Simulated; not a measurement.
# SnSe2: response to a stretch of c alone

A series on SnSe2: a stretch of c alone, -6 to +6 %; the rest of the cell is held and the atoms relax. Wanted: energy, stress and any gap along the series.

Program: an electronic-structure code. Level of theory: DFT r2SCAN, scalar-relativistic, plane waves, PAW. These are calculated values, not measurements.

## Step 1: The starting structure

Symmetry: P-3m1, No. 164, trigonal system. The conventional cell has a = 3.842 Å, b = 3.842 Å, c = 6.486 Å, α = 90.00°, β = 90.00°, γ = 120.00°. Around Sn (site symmetry -3m) lie 6 Se at 2.72 Å. Se (site symmetry 3m) has 3 Sn at 2.72 Å as nearest neighbours.

As a file:

```xyz
3
Lattice="3.8419 0.0000 0.0000 -1.9209 3.3272 0.0000 0.0000 0.0000 6.4859" Properties=species:S:1:pos:R:3 pbc="T T T"
Sn    0.0000    0.0000    0.0000
Se    1.9209    1.1091    4.9105
Se    0.0000    2.2181    1.5754
```

Source of the structure: the Materials Project (structure only).

(A quick probe on a coarse mesh, which set the mesh and smearing, is not shown.)

## Step 3: Full relaxation

File input.yaml:

```yaml
crystal:
  lattice:
    - [3.8418991364, 0.0, 0.0]
    - [-1.9209495682, 3.3271822509, 0.0]
    - [0.0, 0.0, 6.4858801]
  atoms:
    - { symbol: Sn, position: [0.0, 0.0, 0.0] }
    - { symbol: Se, position: [0.66666667, 0.33333333, 0.75709886] }
    - { symbol: Se, position: [0.33333333, 0.66666667, 0.24290114] }
basis:
  ecutwfc: 500
kpoints:
  mp_grid: { grid: [12, 12, 4] }
hamiltonian:
  xc: r2scan
scf:
  occupations: { method: gaussian, width: 0.02 }
output:
  forces: true
  stress: true
  eigenvalues: true
  write_density: true
  write_potential: true
  elf: true
  volumetric_format: npy
relax:
  adjacent_minimum: "off"
  f_tol: 0.005
  max_steps: 80
  cell: { stress_tol: 0.05 }
```

Launch:

```console
dft run input.yaml --threads 1 --pin off --max-ram 2560MiB --backend cpu --events-out ev --progress --plain --runs-dir out
```

Further runs follow: zero strain; seeking the band edges; At -2.0 %; band edges over the zone at -2.0 %; strain +2.0 %; band edges over the zone at +2.0 %; strain -4.0 %; band edges over the zone at -4.0 %; At +4.0 %; band edges over the zone at +4.0 %; the cell strained by -6.0 %; band edges over the zone at -6.0 %; strain +6.0 %; the gap over the whole zone at +6.0 %.

What does the calculation give? Wanted: relaxed cell; volume; formation energy; (1/V) d²E/dε² at zero strain, cubic fit; gap shift, negative and positive side.

The runs gave:

```
                                                               quantity                                                                       value
                                                           relaxed cell  a = 3.841 Å, b = 3.841 Å, c = 6.525 Å, α = 90.00°, β = 90.00°, γ = 120.00°
                                                   space group (0.01 Å)                                                             P-3m1 (No. 164)
                                                                 volume                                                               27.78 Å³/atom
formation energy (elements from runs with the same settings, not shown)                                                               -0.43 eV/atom
                                                    largest energy cost                                                      6.3 meV/atom at -6.0 %
                                (1/V) d²E/dε² at zero strain, cubic fit                                                                      15 GPa
                                  gap shift, negative and positive side                                                            +5, +5 meV per %
```

The cell grew by 0.5 % in volume on relaxing. Measured lattice constant a of SnSe2: 3.811 Å (a printed reference work, data compilation). This calculation gives 3.841 Å (+0.8 %). 1 more, off the median of the measured values, is set aside. A measured lattice constant c of SnSe2 is 6.137 Å (powder; “Spacing Dependent and Doping Independent Superconductivity in Intercalated 1T Two Dimensional SnSe2”, 2019, arxiv:1903.08036); the calculated 6.525 Å misses it by +6.3 %. So large a difference can come from the functional (as between layers that it hardly binds), but also from another choice of axes, another phase or a misread value. 2 values of this kind are on record in papers (6.12 to 6.137 Å); this one was drawn at random among those near their median. That is the cell relaxed with r2SCAN, without thermal expansion or zero-point motion. This level has no dispersion term, which layered crystals need along their stacking axis. From the curvature follows the elastic constant along c at held a and b: 15 GPa. Compression by 6 % costs 6.3 meV/atom and stretching 2.8. The gap runs from 0.83 eV at -6.0 % through 0.99 to 1.02 eV at +6.0 %. Layers here are held mostly by dispersion, which this level lacks, so their spacing and the stiffness across them are unreliable there.

**Sources of the measured values.**

A printed reference work, data compilation reports, for a bulk crystal of SnSe2: lattice constant a 3.811 Å.

“Spacing Dependent and Doping Independent Superconductivity in Intercalated 1T Two Dimensional SnSe2”, 2019, arxiv:1903.08036 reports, for a powder of SnSe2: lattice constant c 6.137 Å.

Cost: 16 timed runs behind this (inputs of 3 atoms) needed 14 s to 3.8 min of wall time each (median 79 s), on one thread of Intel Xeon at 2.5 GHz (Skylake/Cascade Lake). Among them: r2SCAN single point (2 runs), 14 to 32 s each; r2SCAN relaxation (6 runs), 2.3 to 2.8 min each; r2SCAN cell relaxation, 3.8 min. The times give a sense of scale, and aren't a controlled comparison. The hosts were shared, so the times are rough. The program was a development build.
